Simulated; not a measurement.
# Fe (bcc): which electronic and magnetic state is lowest

Which start takes Fe (bcc) lowest in energy?

Method: DFT PBEsol, scalar-relativistic, plane waves, PAW.

**What is known from experiment.**

The phase is α-iron, space group Im-3m, stable at ambient pressure up to 911 °C and ferromagnetic below its Curie point. Values from reference works are called compiled below; they set the scale and are not fine tests.

The lattice constant is 2.83873 ± 0.00010 Å at room temperature and 4.2 GPa, from Rietveld refinement of neutron diffraction [2]. The bcc iron had formed by decomposition of a deuteride and made up just under half of the sample by mass [2]. A calculation should be compared at that pressure, since the lattice constant is larger at ambient pressure. In a 44 nm epitaxial film on MgO(001), EXAFS gives a nearest-neighbour distance of 2.467 ± 0.004 Å, with a general statistical error of 0.01 Å for such distances [5]. This is slightly below the usual bulk distance at ambient pressure.

The compiled room-temperature elastic constants are C₁₁ = 237, C₁₂ = 141 and C₄₄ = 116 GPa [1]. Polycrystalline iron has a Young's modulus of 213 GPa and a shear modulus of 83 GPa [8], which call for an orientational average of the calculated constants.

The compiled cohesive energy is 4.28 eV per atom at 0 K, relative to neutral ground-state atoms [7]. The α–γ transition at 911 °C takes up 0.90 kJ/mol [12]. It starts from paramagnetic iron, as the Curie point is 770 °C [10], so it does not measure the energy difference between ferromagnetic bcc and fcc iron at zero kelvin.

The same neutron refinement gives a moment of 2.1 ± 1.1 μB per atom [2], too uncertain to test a calculation; the usual value is roughly 2.2 μB. The compiled hyperfine field, from ⁵⁷Fe Mössbauer spectroscopy at 298 K, has a magnitude of 33.04 ± 0.03 T [3]; its sign is negative. The compiled spin-wave stiffness is 281 meV Å², one of several literature values between 266 and 310 meV Å² listed there [11], and the anisotropy constant K₁ is 4.8 × 10⁴ J/m³ at room temperature [9].

Low-temperature calorimetry gives a compiled electronic specific heat coefficient of 5.0 mJ/(mol K²) and a Debye temperature of 464 K [6]. The former includes many-body enhancement and so exceeds what the bare band density of states gives.

Valence-band photoemission at normal emission from epitaxial Fe on ZnSe(001) shows overlapping structures 0.3 and 0.8 eV below the Fermi level, and a further peak at 2.6 eV that is clear above two monolayers [13]. Earlier work on bulk Fe(001), quoted there, places the majority-spin features near Γ at 0.7 and 2.3 eV, and assigns a feature at 0.3 eV to minority spin [13]. Angular integration and photon energy may account for part of the difference. These are peak positions, not exact band energies at Γ, and correlation narrows the measured d bands relative to Kohn–Sham bands.

For the pure metal, the Fe 2p₃/₂ binding energy and the L₃ absorption edge both lie at 707.2 ± 0.1 eV [4]. Both involve a core hole, so neither should be compared with a ground-state core eigenvalue.

Sources

[1] a printed reference work, on elastic constants and waves in cubic crystals
[2] "Hexagonal Close-packed Iron Hydride behind the Conventional Phase Diagram" (2019, doi:10.1038/s41598-019-48817-7)
[3] a printed reference work, on Moessbauer parameters of iron-bearing minerals
[4] "Chemical Interaction and Electronic Structure in a Compositionally Complex Alloy: a Case Study by means of X-ray Absorption and X-ray Photoelectron Spectroscopy" (2020, arXiv:2009.11398)
[5] "Crystal structure and local ordering in epitaxial Fe$_{100-x}$Ga$_x$/MgO(001) films" (2018, arXiv:1802.08740)
[6] a printed reference work, on low temperature specific heats of metals
[7] a printed reference work, on covalent crystals and cohesive energies of elements
[8] a printed reference work, on elastic moduli of polycrystals and temperature coefficients
[9] a printed reference work, on magnetic properties of transition metals for spintronics
[10] a printed reference work, on magnetic properties of alloys, antiferromagnets and ferromagnetic elements
[11] a printed reference work, on exchange stiffness and micromagnetic parameters of ferromagnets
[12] a printed reference work, on enthalpies of phase change and heat capacities
[13] "Interface bonding of a ferromagnetic/semiconductor junction : a photoemission study of Fe/ZnSe(001)" (2006, arXiv:cond-mat/0601710)

This is context; the session makes no direct comparison.

## 1. The starting structure

It takes space group Im-3m (No. 229, cubic). Conventional cell: a = 2.870 Å, b = 2.870 Å, c = 2.870 Å, α = 90.00°, β = 90.00°, γ = 90.00°. Around Fe (site symmetry m-3m) lie 8 Fe at 2.49 Å.

Coordinates:

```xyz
1
Lattice="-1.4350 1.4350 1.4350 1.4350 -1.4350 1.4350 1.4350 1.4350 -1.4350" Properties=species:S:1:pos:R:3 pbc="T T T"
Fe    0.0000    0.0000    0.0000
```

The cell is the measured one, not relaxed. At PBEsol, an earlier run found -15.29 GPa for this cell of 11.820 Å³/atom (16×16×16 mesh), metallic, moments in the atoms' spheres Fe 2.31 μB. The cell is stretched at this level.

## 2. No spin polarisation

input.yaml reads:

```yaml
crystal:
  lattice:
    - [-1.4350019627, 1.4350019627, 1.4350019627]
    - [1.4350019627, -1.4350019627, 1.4350019627]
    - [1.4350019627, 1.4350019627, -1.4350019627]
  atoms:
    - { symbol: Fe, position: [0.0, 0.0, 0.0] }
basis:
  ecutwfc: 420
  ecutrho_ratio: 4
kpoints:
  mp_grid: { grid: [16, 16, 16] }
hamiltonian:
  xc: pbesol
scf:
  occupations: { method: gaussian, width: 0.05 }
output:
  forces: true
  stress: true
  eigenvalues: true
```

On the command line:

```
$ dft run input.yaml --threads 4 --pin off --max-ram 9216MiB --backend cpu --events-out ev --progress --plain --runs-dir out
```

The log of the run (excerpt; [...] marks lines left out):

```text
Warning: RAYON_NUM_THREADS=4 ignored (pool sized by the plan → 4); use --threads N
[...]
Pseudopotentials: kind: paw
Pseudopotential: Fe, paw, valence charge 16, recommended cutoff 420 eV (normal), Fe.paw
Functional definition: PBEsol
[...]
Crystal: 1 atoms, lattice volume = 11.820 Å³
Basis set: ecut = 420 eV, 225 PW (Γ), exchange–correlation on 36×36×36 points (8 copies of the dense FFT grid, shifted against one another)
Bands: 12, of which v1, the nominal top of the filled ones, is band 8 counted from 1 (7 counted from 0)
Symmetry: 48 space group operations
Space group: Im-3m (ITA 229), of the structure as read, at distance tolerance 2.3e-5 Å
k-points: 145 of 4096
[...]
SCF iter   1: F=—  HF=-4448.249305 eV  |F-HF|=—  |Δ(HF+E_count)|=         —  Δρ=1.90e-2  dr2=2.49e-2  ethr=1.77e-3  ⟨swp⟩=4.5  Hψ=8782  notcnv=0
[...]
SCF iter   6: F=-4448.244228 eV  HF=-4448.244228 eV  |F-HF|=3.73e-11  |Δ(HF+E_count)|=   2.40e-9  Δρ=1.43e-6  dr2=1.46e-10  ethr=4.04e-11  ⟨swp⟩=2.2  Hψ=5262  notcnv=0
[...]
SCF converged after 6 iterations
Free energy (F): -4448.244228 eV
[...]
E sigma→0 (E₀):  -4448.241622 eV
Entropy (-TS):   -0.005213 eV (-5.213 meV/atom)
Fermi energy:    17.572679 eV
[...]
--- Forces (eV/Å), atoms counted from 1 ---
  atom   1  Fe    -0.00000000    -0.00000000    -0.00000000
[...]
--- Stress (GPa, compression-positive) ---
      -33.167384      -0.000000       0.000000
       -0.000000     -33.167384       0.000000
        0.000000      -0.000000     -33.167384
  P = ⅓ Tr σ = -33.1674 GPa (-331.674 kbar)
--- Band table (eV; the first three rows and the last of 145) ---
  k-point 0: bands = ["-69.2239", "-35.1860", "-35.1860", "-35.1860", "9.2171", "16.0426", "16.0426", "16.0426", "17.5266", "17.5266", "41.3882", "41.3882"]
[...]
```

Wall time 1.4 s (4 threads of Intel Xeon at 2.50GHz (Skylake/Cascade Lake), shared host); peak memory 0.31 GiB.

Result: volume 11.820 Å³/atom, pressure -33.17 GPa, metallic.

## 3. Antiferromagnetic, doubled cell, propagation vector (0, 0, 1/2)

input.yaml reads:

```yaml
crystal:
  lattice:
    - [-1.4350019627, 1.4350019627, 1.4350019627]
    - [1.4350019627, -1.4350019627, 1.4350019627]
    - [2.8700039254, 2.8700039254, -2.8700039254]
  atoms:
    - { symbol: Fe, position: [0.0, 0.0, 0.0], spin: 2.5 }
    - { symbol: Fe, position: [0.0, 0.0, 0.5], spin: -2.5 }
basis:
  ecutwfc: 420
  ecutrho_ratio: 4
kpoints:
  mp_grid: { grid: [16, 16, 8] }
hamiltonian:
  xc: pbesol
scf:
  occupations: { method: gaussian, width: 0.05 }
output:
  forces: true
  stress: true
  eigenvalues: true
  populations: true
  write_density: true
  write_potential: true
  elf: true
  volumetric_format: npy
magnetization:
  spin_polarized: true
```

On the command line:

```
$ dft run input.yaml --threads 4 --pin off --max-ram 9216MiB --backend cpu --events-out ev --progress --plain --runs-dir out
```

The log of the run:

```text
Warning: RAYON_NUM_THREADS=4 ignored (pool sized by the plan → 4); use --threads N
Engine: dft, x86_64-unknown-linux-gnu
[... 3 set-up lines as earlier in the session ...]
  exchange = pbesol_x
  correlation = pbesol_c
Crystal: 2 atoms, lattice volume = 23.640 Å³
Basis set: ecut = 420 eV, 459 PW (Γ), exchange–correlation on 36×36×72 points (8 copies of the dense FFT grid, shifted against one another)
Bands: 23, of which v1, the nominal top of the filled ones, is band 16 counted from 1 (15 counted from 0)
Symmetry: 8 space group operations
Space group: Cmmm (ITA 65), of the structure as read, at distance tolerance 2.9e-5 Å
Magnetic group: BNS 65.490 (UNI 588), of the structure as read, at distance tolerance 2.9e-5 Å
k-points: 333 of 2048
Non-local potential: Fe, projectors of the file, l = 0: 3, l = 1: 2, l = 2: 3, l = 3: 1
PAW form: soft (Blöchl's): semilocal exchange-correlation on the pseudo side does not see the compensation charge
PAW frozen core: Fe, regenerated for the run's functional, and the local potential with it (the file was generated under x = pbe(κ = 0.804, μ = 0.2195149727645171), c = pbe(β = 0.06672455060314922))
PAW one-centre angular grid: Fe, 590 points (default); XC on 64 Gauss nodes
Initial density: superposition of atomic densities (chi_scale 0.1, normalization cell)
Starting moments: Σ|m| = 5 μB on 2 of 2 sites
Starting magnetic order: antiferromagnet; a translation exchanges its spin sublattices: spin-degenerate at every k-point
Initial wavefunctions: pseudopotential atomic-orbital guess
Functional: x = pbesol(κ = 0.804, μ = 0.12345679012345678), c = pbesol(β = 0.046)
SCF iter   1: F=—  HF=-8897.761480 eV  |F-HF|=—  |Δ(HF+E_count)|=         —  Δρ=8.66e-2 (↑8.66e-2 ↓8.66e-2)  dr2=3.39e0  dr2_m=4.41e-1  M=0.000 μB ∫|m|=4.008 μB  β_m=0.30  ethr=3.10e-3  ⟨swp⟩=4.6  Hψ=28727  notcnv=0  defer=3
Mixer restart at iter 1: flushing history
preconditioner: auto → none  [metal: Δε(μ)=0.001 eV  Ē_g=8.254 eV  σ=0.050 eV  W_gap=0.02  n_scr=6 (ndim 8)  ℏωp=30.5 eV  f_vac=0.000  D(μ)=2.70/eV (n_scr^D=36)  sad-step TF]
SCF iter   2: F=—  HF=-8896.466450 eV  |F-HF|=—  |Δ(HF+E_count)|=    1.30e0  Δρ=3.01e-2 (↑3.01e-2 ↓3.01e-2)  dr2=4.23e-1  dr2_m=6.12e-2  M=0.000 μB ∫|m|=4.314 μB  β_m=0.37  ethr=3.10e-3  ⟨swp⟩=3.0  Hψ=15092  notcnv=0  defer=692
SCF iter   3: F=—  HF=-8896.675314 eV  |F-HF|=—  |Δ(HF+E_count)|=   2.09e-1  Δρ=1.25e-2 (↑1.25e-2 ↓1.25e-2)  dr2=1.29e-2  dr2_m=2.22e-2  M=0.000 μB ∫|m|=4.441 μB  β_m=0.58  ethr=1.32e-3  ⟨swp⟩=2.0  Hψ=9989  notcnv=0  defer=694
SCF iter   4: F=—  HF=-8897.069232 eV  |F-HF|=—  |Δ(HF+E_count)|=   3.94e-1  Δρ=5.97e-3 (↑5.97e-3 ↓5.97e-3)  dr2=1.66e-2  dr2_m=2.05e-3  M=0.000 μB ∫|m|=4.372 μB  β_m=0.79  ethr=4.03e-5  ⟨swp⟩=3.0  Hψ=16068  notcnv=0  defer=691
SCF iter   5: F=—  HF=-8897.159946 eV  |F-HF|=—  |Δ(HF+E_count)|=   9.07e-2  Δρ=7.34e-3 (↑7.34e-3 ↓7.34e-3)  dr2=1.64e-2  dr2_m=5.42e-3  M=0.000 μB ∫|m|=4.230 μB  β_m=0.80  ethr=4.03e-5  ⟨swp⟩=2.8  Hψ=15543  notcnv=0  defer=687
SCF iter   6: F=—  HF=-8897.154823 eV  |F-HF|=—  |Δ(HF+E_count)|=   5.12e-3  Δρ=3.07e-3 (↑3.07e-3 ↓3.07e-3)  dr2=1.66e-3  dr2_m=1.33e-3  M=0.000 μB ∫|m|=4.242 μB  β_m=0.90  ethr=4.03e-5  ⟨swp⟩=2.1  Hψ=11662  notcnv=0  defer=680
SCF iter   7: F=—  HF=-8897.153996 eV  |F-HF|=—  |Δ(HF+E_count)|=   8.26e-4  Δρ=7.91e-4 (↑7.91e-4 ↓7.91e-4)  dr2=2.46e-4  dr2_m=3.69e-5  M=0.000 μB ∫|m|=4.245 μB  β_m=0.89  ethr=5.18e-6  ⟨swp⟩=2.7  Hψ=10709  notcnv=0  defer=680
SCF iter   8: F=—  HF=-8897.153903 eV  |F-HF|=—  |Δ(HF+E_count)|=   9.34e-5  Δρ=8.77e-5 (↑8.77e-5 ↓8.77e-5)  dr2=6.37e-7  dr2_m=1.04e-6  M=0.000 μB ∫|m|=4.248 μB  β_m=0.95  ethr=7.67e-7  ⟨swp⟩=2.1  Hψ=10296  notcnv=0  defer=680
SCF iter   9: F=—  HF=-8897.153905 eV  |F-HF|=—  |Δ(HF+E_count)|=   2.62e-6  Δρ=8.82e-5 (↑8.82e-5 ↓8.82e-5)  dr2=4.24e-6  dr2_m=1.41e-7  M=0.000 μB ∫|m|=4.248 μB  β_m=0.95  ethr=1.99e-9  ⟨swp⟩=2.0  Hψ=13061  notcnv=0  defer=680
SCF iter  10: F=—  HF=-8897.153904 eV  |F-HF|=—  |Δ(HF+E_count)|=   9.56e-7  Δρ=1.10e-5 (↑1.10e-5 ↓1.10e-5)  dr2=2.78e-9  dr2_m=2.41e-8  M=0.000 μB ∫|m|=4.249 μB  β_m=0.96  ethr=1.99e-9  ⟨swp⟩=2.0  Hψ=13021  notcnv=0  defer=680
SCF iter  11: F=-8897.153904 eV  HF=-8897.153905 eV  |F-HF|=3.88e-9  |Δ(HF+E_count)|=   2.16e-9  Δρ=3.03e-6 (↑3.03e-6 ↓3.03e-6)  dr2=4.43e-9  dr2_m=9.70e-11  M=0.000 μB ∫|m|=4.249 μB  ethr=8.68e-12  ⟨swp⟩=8.8  Hψ=44279  notcnv=0
SCF 1 converged in 11 iterations: F = -8897.153904 eV  dr2 = 4.43e-9
WARN: an SCF from ferromagnetic starting moments (-2.50, -2.50 Bohr magnetons, atom by atom) was not made, by what the run has read of turns of its moments that order reads lower: the deck asks for what bars it, or types moments that do (magnetization.spin_polarized, in the input reference, names some of the keys), or the run goes by scf.lower_state_search: light, the default, which as a rule tries one only behind a close that has lost an order of both signs, or on which an open d or half-filled 4f shell of a PAW file has lost a moment that was set nearer to Hund's than to what is left; or, under a Hubbard U, one that names an f shell that the input leaves bare beside given moments, or a larger moment for a shell of low spin that is given one. standard, with a start from the atoms, tries one behind each close (in a relaxation, ahead of its steps or at their end). To set out from that order, type those moments (crystal.atoms[].spin; where shells were raised to Hund's moment, beside crystal.symmetry.detect: false) under scf.lower_state_search: light. The bands of the close that named these starting moments, or of the one ahead of a search that led to it (under cold or Methfessel-Paxton smearing those of the Gaussian ahead of it) read a cost of -534.66 meV for the turn to them, carried on from a small turn (-534.66 by the pairs of d shells alone)
SCF converged after 11 iterations
Magnetization: 0.0000 μB (16.0000 up, 16.0000 down)
Absolute magnetization: 4.2490 μB (∫|ρ↑−ρ↓|, with the PAW one-centre terms)
Spin contamination: 1.8491 ħ² per cell (⟨S²⟩ above its minimum at these occupations)
Per-site moments (μB) at R_I (Å): [(2.0576438848862573, 1.0252672271974517), (-2.0576438848862573, 1.0252672271974517)]
Free energy (F): -8897.153904 eV
Harris-Foulkes:  -8897.153905 eV  (|F-HF|=3.88e-9)
Internal energy: -8897.148990 eV  (E = F + TS)
E sigma→0 (E₀):  -8897.151447 eV
Entropy (-TS):   -0.004915 eV (-2.457 meV/atom)
Fermi energy:    17.802960 eV
--- Per-component energies (eV) ---
  E_band       = -453.951049
  E_kinetic    = 698.436358
  E_local      = -4220.326702  (includes V_loc(G=0)·N_el)
  E_nonlocal   = 438.769044
  E_hartree    = 1761.983665
  E_xc         = -233.448912
  E_vxc        = -301.810885  (∫ρ·V_xc dr)
  E_paw        = -2668.594339  (= ΣΔE_a)
  E_vpaw       = -592.982801  (= ΣTr[D̂ρ^β])
  E_aug_tail   = 0.001560  (compensation charges beyond the density's cutoff)
  E_ewald      = -4674.328067
  E_core_change = 0.358403  (= ΣΔE_core)
  E_smearing   = -0.004915  (= −TS)
  E_closure    = 0.000000  (closes the sum)
  Σ components = -8897.153904   (vs F -8897.153904, Δ=0.00e0)
--- Forces (eV/Å), atoms counted from 1 ---
  atom   1  Fe    -0.00000000    -0.00000000    -0.00000000
  atom   2  Fe     0.00000000     0.00000000     0.00000000
  max |Σ_I F_I| component: 5.05e-29 eV/Å
--- Stress (GPa, compression-positive) ---
      -19.970753       6.463290      -0.000000
        6.463290     -19.970753       0.000000
       -0.000000       0.000000     -11.352182
  P = ⅓ Tr σ = -17.0979 GPa (-170.979 kbar)
--- Band table (eV; the first three rows and the last of 666) ---
  k-point 0 ↑: bands = ["-70.2098", "-67.8752", "-36.5042", "-36.2027", "-36.1369", "-34.1795", "-33.9009", "-33.8559", "9.2243", "13.1575", "14.6926", "15.7736", "15.9389", "16.4593", "16.5779", "16.8527", "17.9214", "18.8309", "19.0115", "19.1406", "25.0957", "35.2074", "37.0855"]
  k-point 1 ↑: bands = ["-70.2098", "-67.8752", "-36.5022", "-36.2025", "-36.1369", "-34.1821", "-33.9012", "-33.8559", "9.3822", "13.1232", "14.7145", "15.8392", "15.9416", "16.4563", "16.5495", "16.6643", "17.5617", "18.8094", "19.0055", "19.0347", "25.8970", "35.3986", "37.3663"]
  k-point 2 ↑: bands = ["-70.2096", "-67.8754", "-36.4974", "-36.2019", "-36.1369", "-34.1885", "-33.9019", "-33.8559", "9.8445", "12.9343", "14.7701", "15.7721", "16.0161", "16.2304", "16.4489", "16.4779", "17.0921", "18.7582", "18.7625", "18.9909", "27.8245", "35.9605", "38.1752"]
  k-point 332 ↓: bands = ["-70.1505", "-67.8126", "-36.4519", "-36.4390", "-36.3330", "-34.2001", "-34.1409", "-34.0473", "13.4510", "13.8786", "15.0533", "15.4785", "15.5383", "16.1787", "17.3375", "17.8707", "17.9504", "19.6882", "22.6330", "23.0832", "24.9994", "25.8982", "30.9138"]
--- Löwdin populations: 2 sites ---
  site symbol       q [e]    m [muB]
     0     Fe     15.7662     2.0972
     1     Fe     15.7662    -2.0972
  spilling = 0.014611 (of n_electrons = 32.000000)
```

Caution: the run may have ended on a state that is not the lowest.

Run time: 25 s. Hardware: 4 threads of Intel Xeon at 2.50GHz (Skylake/Cascade Lake), shared host; peak memory 0.59 GiB.

Result: volume 11.820 Å³/atom, pressure -17.10 GPa, a metal on this mesh, moments in the atoms' spheres Fe 2.06, -2.06 μB.

Spin moments on the atoms, as numbers (put along z; the direction is arbitrary without spin–orbit coupling):

```
atom  x (μB)  y (μB)  z (μB)
 Fe1    0.00    0.00    2.06
 Fe2    0.00    0.00   -2.06
```

Density in a lattice plane of the grid's cell (edges 2.49 and 4.97 Å, at 0.000 of the third edge), which holds Fe.

Ten even steps from ' ' (0.24 e/Å³) to '@' (35.53 e/Å³):
```
**==..            ..--**
::..                ..::
                        
                        
                        
                        
                        
::::..                ..
**++--..            ..==
@@##--..          ..--##
**==..            ..--++
::..                ..::
                        
                        
                        
                        
                        
::::..                ..
****--..            ..==
@@##--..          ..--##
```
Columns run along the first of these edges and rows up along the second, over one cell in 12 and 20 even steps from the bottom left corner. Atoms in the plane (fractional): Fe at (0.00, 0.00), Fe at (1.00, 0.50).

ELF in the same plane.

Values, 12 rows by 6 columns:
```
0.66 0.36 0.20 0.25 0.24 0.56
0.24 0.19 0.33 0.26 0.14 0.23
0.27 0.26 0.27 0.33 0.27 0.25
0.24 0.23 0.14 0.26 0.33 0.20
0.65 0.56 0.23 0.25 0.21 0.36
0.88 0.65 0.26 0.27 0.26 0.65
0.65 0.36 0.21 0.25 0.23 0.56
0.24 0.20 0.33 0.26 0.14 0.23
0.27 0.25 0.27 0.33 0.27 0.26
0.24 0.23 0.14 0.26 0.33 0.19
0.66 0.56 0.24 0.25 0.20 0.36
0.90 0.66 0.26 0.27 0.26 0.66
```
Columns run along the first of these edges and rows up along the second, over one cell in 6 and 12 even steps from the bottom left corner. Atoms in the plane (fractional): Fe at (0.00, 0.00), Fe at (1.00, 0.50).

Both are smooth fields of the valence electrons: close to the nuclei they are not physical.

Spin density (up less down) in a lattice plane of the grid's cell (edges 2.49 and 4.97 Å, at 0.000 of the third edge), which holds Fe.

```
%%**++============++**##
++++++==========++++++**
++================++++++
========================
========================
========================
========================
------==================
....--================::
  ..--==============--..
..::================--..
--==================----
========================
========================
========================
========================
++++++++================
++**++++++==========++++
%%##**++============++**
@@%%**++==========++**%%
```
Columns run along the first of these edges and rows up along the second, over one cell in 12 and 20 even steps from the bottom left corner. Atoms in the plane (fractional): Fe at (0.00, 0.00), Fe at (1.00, 0.50).

(Part 1 of 2 ends here.)
